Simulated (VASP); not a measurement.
# KCl (Sylvite) (Fm-3m) in VASP: notebook

The runs below take KCl (Sylvite) through single point, relaxation of cell and atoms, with BLYP+D3(BJ).

Program: VASP 6.6.1. These are calculated values, not measurements. Logs are shortened: lines on timing, memory, paths and dates and some standing lists are left out, and cuts for length are marked.

**What was measured.**

A printed reference work, monograph reports, for a bulk crystal of KCl: band gap 8.68 eV.

The results are compared with them further down.

## Step 1: The structure

It takes space group Fm-3m (No. 225, cubic). Conventional cell: a = 6.210 Å, b = 6.210 Å, c = 6.210 Å, α = 90.00°, β = 90.00°, γ = 90.00°. K (site symmetry m-3m) has 6 Cl at 3.10 Å as nearest neighbours. Cl (site symmetry m-3m) has 6 K at 3.10 Å as nearest neighbours.

## Step 2: Single point, BLYP+D3(BJ)

Input file INCAR:

```
AGGAC = 1.0 ; AGGAX = 1.0
ALDAC = 0.0 ; ALDAX = 1.0
ALGO = Normal ; EDIFF = 1E-6
ENCUT = 520 ; GGA = B5
ISIF = 2 ; ISMEAR = 0
IVDW = 12 ; LASPH = True
LCHARG = False ; LREAL = False
LWAVE = False ; NBANDS = 15
NELM = 60 ; PREC = Accurate
SIGMA = 0.02 ; VDW_A1 = 0.4298
VDW_A2 = 4.2359 ; VDW_S6 = 1.0
VDW_S8 = 2.6996
```

Input file KPOINTS:

```
k-points
0
Gamma
  6 6 6
```

Input file POSCAR:

```
KCl
1.0
    0.0000000000      3.1047925924      3.1047925924
    3.1047925924      0.0000000000      3.1047925924
    3.1047925924      3.1047925924      0.0000000000
K Cl
1 1
Direct
    0.0000000000      0.0000000000      0.0000000000
    0.5000000000      0.5000000000      0.5000000000
```

Potentials or basis: VASP PAW PBE potentials, release 64 (K_sv, Cl).

On the command line:

```bash
> cat potpaw_PBE.64/K_sv/POTCAR potpaw_PBE.64/Cl/POTCAR > POTCAR
> mpirun -np 1 vasp_std > vasp.out
```

OUTCAR:

```text
EDIFF = 1E-6
   ENCUT = 520
   GGA = B5
   ISIF = 2
   ISMEAR = 0
   IVDW = 12
   LASPH = True
   LREAL = False
   NELM = 60
   PREC = Accurate
 IVDW          = 12

 ion  position               nearest neighbor table
   1  0.000  0.000  0.000-   2 3.10   2 3.10   2 3.10   2 3.10   2 3.10   2 3.10
   2  0.500  0.500  0.500-   1 3.10   1 3.10   1 3.10   1 3.10   1 3.10   1 3.10

  LATTYP: Found a face centered cubic cell.
 ALAT       =     6.2095851848

  Lattice vectors:

 A1 = (   0.0000000000,   3.1047925924,   3.1047925924)
 A2 = (   3.1047925924,   0.0000000000,   3.1047925924)
 A3 = (   3.1047925924,   3.1047925924,   0.0000000000)

Analysis of symmetry for initial positions (statically):
=====================================================================
 Subroutine PRICEL returns:
 Original cell was already a primitive cell.

 Routine SETGRP: Setting up the symmetry group for a
 face centered cubic supercell.

 Subroutine GETGRP returns: Found 48 space group operations
 (whereof 48 operations were pure point group operations)
 out of a pool of 48 trial point group operations.

The static configuration has the point symmetry O_h .

Analysis of symmetry for dynamics (positions and initial velocities):
=====================================================================
 Subroutine PRICEL returns:
 Original cell was already a primitive cell.

 Routine SETGRP: Setting up the symmetry group for a
 face centered cubic supercell.

 Subroutine GETGRP returns: Found 48 space group operations
 (whereof 48 operations were pure point group operations)
 out of a pool of 48 trial point group operations.

The dynamic configuration has the point symmetry O_h .

 Subroutine INISYM returns: Found 48 space group operations
 (whereof 48 operations are pure point group operations),
 and found     1 'primitive' translations

----------------------------------------------------------------------------------------

                                     Primitive cell

  volume of cell :      59.8588

  direct lattice vectors                    reciprocal lattice vectors
     0.000000000  3.104792592  3.104792592    -0.161041353  0.161041353  0.161041353
     3.104792592  0.000000000  3.104792592     0.161041353 -0.161041353  0.161041353
     3.104792592  3.104792592  0.000000000     0.161041353  0.161041353 -0.161041353

  length of vectors
     4.390839793  4.390839793  4.390839793     0.278931806  0.278931806  0.278931806

  position of ions in fractional coordinates (direct lattice)
     0.000000000  0.000000000  0.000000000
     0.500000000  0.500000000  0.500000000

[... 81 lines left out ...]
   EFERMI =   0.00;   METHOD = LEGACY
   ISMEAR =     0;   SIGMA  =   0.02  broadening in eV -4-tet -1-fermi 0-gaus
   EFERMI_NEDOS =   21; number of points for ismear=-14 and -15
   IALGO  =     38    algorithm
   IMIX   =      4    mixing-type and parameters
     AMIX     =   0.40;   BMIX     =  1.00
     AMIX_MAG =   1.60;   BMIX_MAG =  1.00
  volume/ion in A,a.u.               =      29.93       201.97
  Fermi-wavevector in a.u.,A,eV,Ry     =   1.054562  1.992834 15.131061  1.112102
  Thomas-Fermi vector in A             =   2.189727
   LORBIT       =      0    0 simple, 1 ext, 2 COOP (PROOUT), +10 PAW based schemes
   GGA     = B5    functional components
   LHFCALC =     F    Hartree Fock is set to
   AEXX    =    0.0000 exact exchange contribution
   IVDW    =    12    specifies the selected vdW correction
   LEPSILON=     F    determine dielectric tensor
   LRPA    =     F    only Hartree local field effects (RPA)
 non-spin polarized calculation
 Gauss-broadening in eV      SIGMA  =   0.02
  energy-cutoff  :      520.00
  volume of cell :       59.86
 maximum number of plane-waves:      1639
 NGX is ok and might be reduce to    36
   NGX = 17   NGY = 17   NGZ = 17

 number of electron      16.0000002 magnetization

 Free energy of the ion-electron system (eV)
  ---------------------------------------------------
  ext. energy  EPLUGINS =         0.00000000
  ---------------------------------------------------
  free energy    TOTEN  =        -6.40244450 eV

  energy without entropy =       -6.40244450  energy(sigma->0) =       -6.40244450

 E-fermi :  -1.2222     XC(G=0):  -7.4356

 val. band max:       -1.4023796129   @ k =   0.0000   0.0000   0.0000
 cond. band min:       3.9295708286   @ k =   0.0000   0.0000   0.0000
 fundamental gap:      5.3319504414
 Fermi energy:        -1.2222179154

 k-point     1 :       0.0000    0.0000    0.0000
  band No.  band energies     occupation
      1     -28.4936      2.00000
      2     -13.5452      2.00000
      3     -12.0295      2.00000
      4     -12.0295      2.00000
      5     -12.0295      2.00000
      6      -1.4024      2.00000
      7      -1.4024      2.00000
      8      -1.4024      2.00000
      9       3.9296      0.00000
     10       6.9202      0.00000
     11       6.9202      0.00000
     12       6.9202      0.00000
     13       7.8186      0.00000
     14       7.8186      0.00000
[... 257 lines left out ...]
      2     -13.5217      2.00000
      3     -12.1701      2.00000
      4     -12.1197      2.00000
      5     -11.9648      2.00000
      6      -1.9927      2.00000
      7      -1.8585      2.00000
      8      -1.7741      2.00000
      9       5.8630      0.00000
     10       7.6638      0.00000
     11       7.7896      0.00000
     12       8.8395      0.00000
     13       9.5921      0.00000
     14      10.3209      0.00000
     15      11.0590      0.00000

------------------------ aborting loop because EDIFF is reached ----------------------------------------

 Edisp (eV)   -0.93633

 E8    (eV) :    -0.7008

  FORCE on cell =-STRESS in cart. coord.  units (eV):
  Direction    XX          YY          ZZ          XY          YZ          ZX
  --------------------------------------------------------------------------------------
  -------------------------------------------------------------------------------------
  Total       0.00550     0.00550     0.00550     0.00000    -0.00000     0.00000
  in kB       0.14713     0.14713     0.14713     0.00000    -0.00000     0.00000
  external pressure =        0.15 kB  Pullay stress =        0.00 kB

 VOLUME and BASIS-vectors are now :
 -----------------------------------------------------------------------------
  energy-cutoff  :      520.00
  volume of cell :       59.86
      direct lattice vectors                 reciprocal lattice vectors
     0.000000000  3.104792592  3.104792592    -0.161041353  0.161041353  0.161041353
     3.104792592  0.000000000  3.104792592     0.161041353 -0.161041353  0.161041353
     3.104792592  3.104792592  0.000000000     0.161041353  0.161041353 -0.161041353

 POSITION                                       TOTAL-FORCE (eV/Angst)
 -----------------------------------------------------------------------------------
      0.00000      0.00000      0.00000        -0.000000      0.000000      0.000000
      3.10479      3.10479      3.10479         0.000000     -0.000000     -0.000000
 -----------------------------------------------------------------------------------
    total drift:                                0.000000      0.000000      0.000000

  FREE ENERGIE OF THE ION-ELECTRON SYSTEM (eV)
  ---------------------------------------------------
  free  energy   TOTEN  =        -7.3387785601 eV

  energy  without entropy=       -7.3387785601  energy(sigma->0) =       -7.33877856
```

Wall time 13 s (1 thread of Intel Xeon 6975P-C (Granite Rapids), shared host); peak memory 0.21 GiB.

Results:

| Property | Result |
| --- | --- |
| Free energy | -7.3388 eV |
| Pressure | 0.0 GPa |
| Band gap on the k mesh | 5.33 eV, direct |
| Dispersion energy per atom | -0.468 eV |

Levels at points of the mesh, in eV from the valence-band top:
```tsv
k point	band 4	band 5	band 6	band 7	band 8	band 9	band 10	band 11	band 12	band 13
(0.00, 0.00, 0.00)	-10.63	-10.63	0.00	0.00	0.00	5.33	8.32	8.32	8.32	9.22
(0.50, 0.00, 0.00)	-10.64	-10.35	-1.12	-0.36	-0.36	7.76	8.76	10.55	10.55	11.53
(0.50, 0.50, 0.00)	-10.69	-10.69	-0.68	-0.23	-0.23	6.50	8.45	10.22	10.40	10.68
```

Caveat: the PAW data sets were made with another functional, which shifts forces and pressure a little.

(Continued in part 2 of 2.)
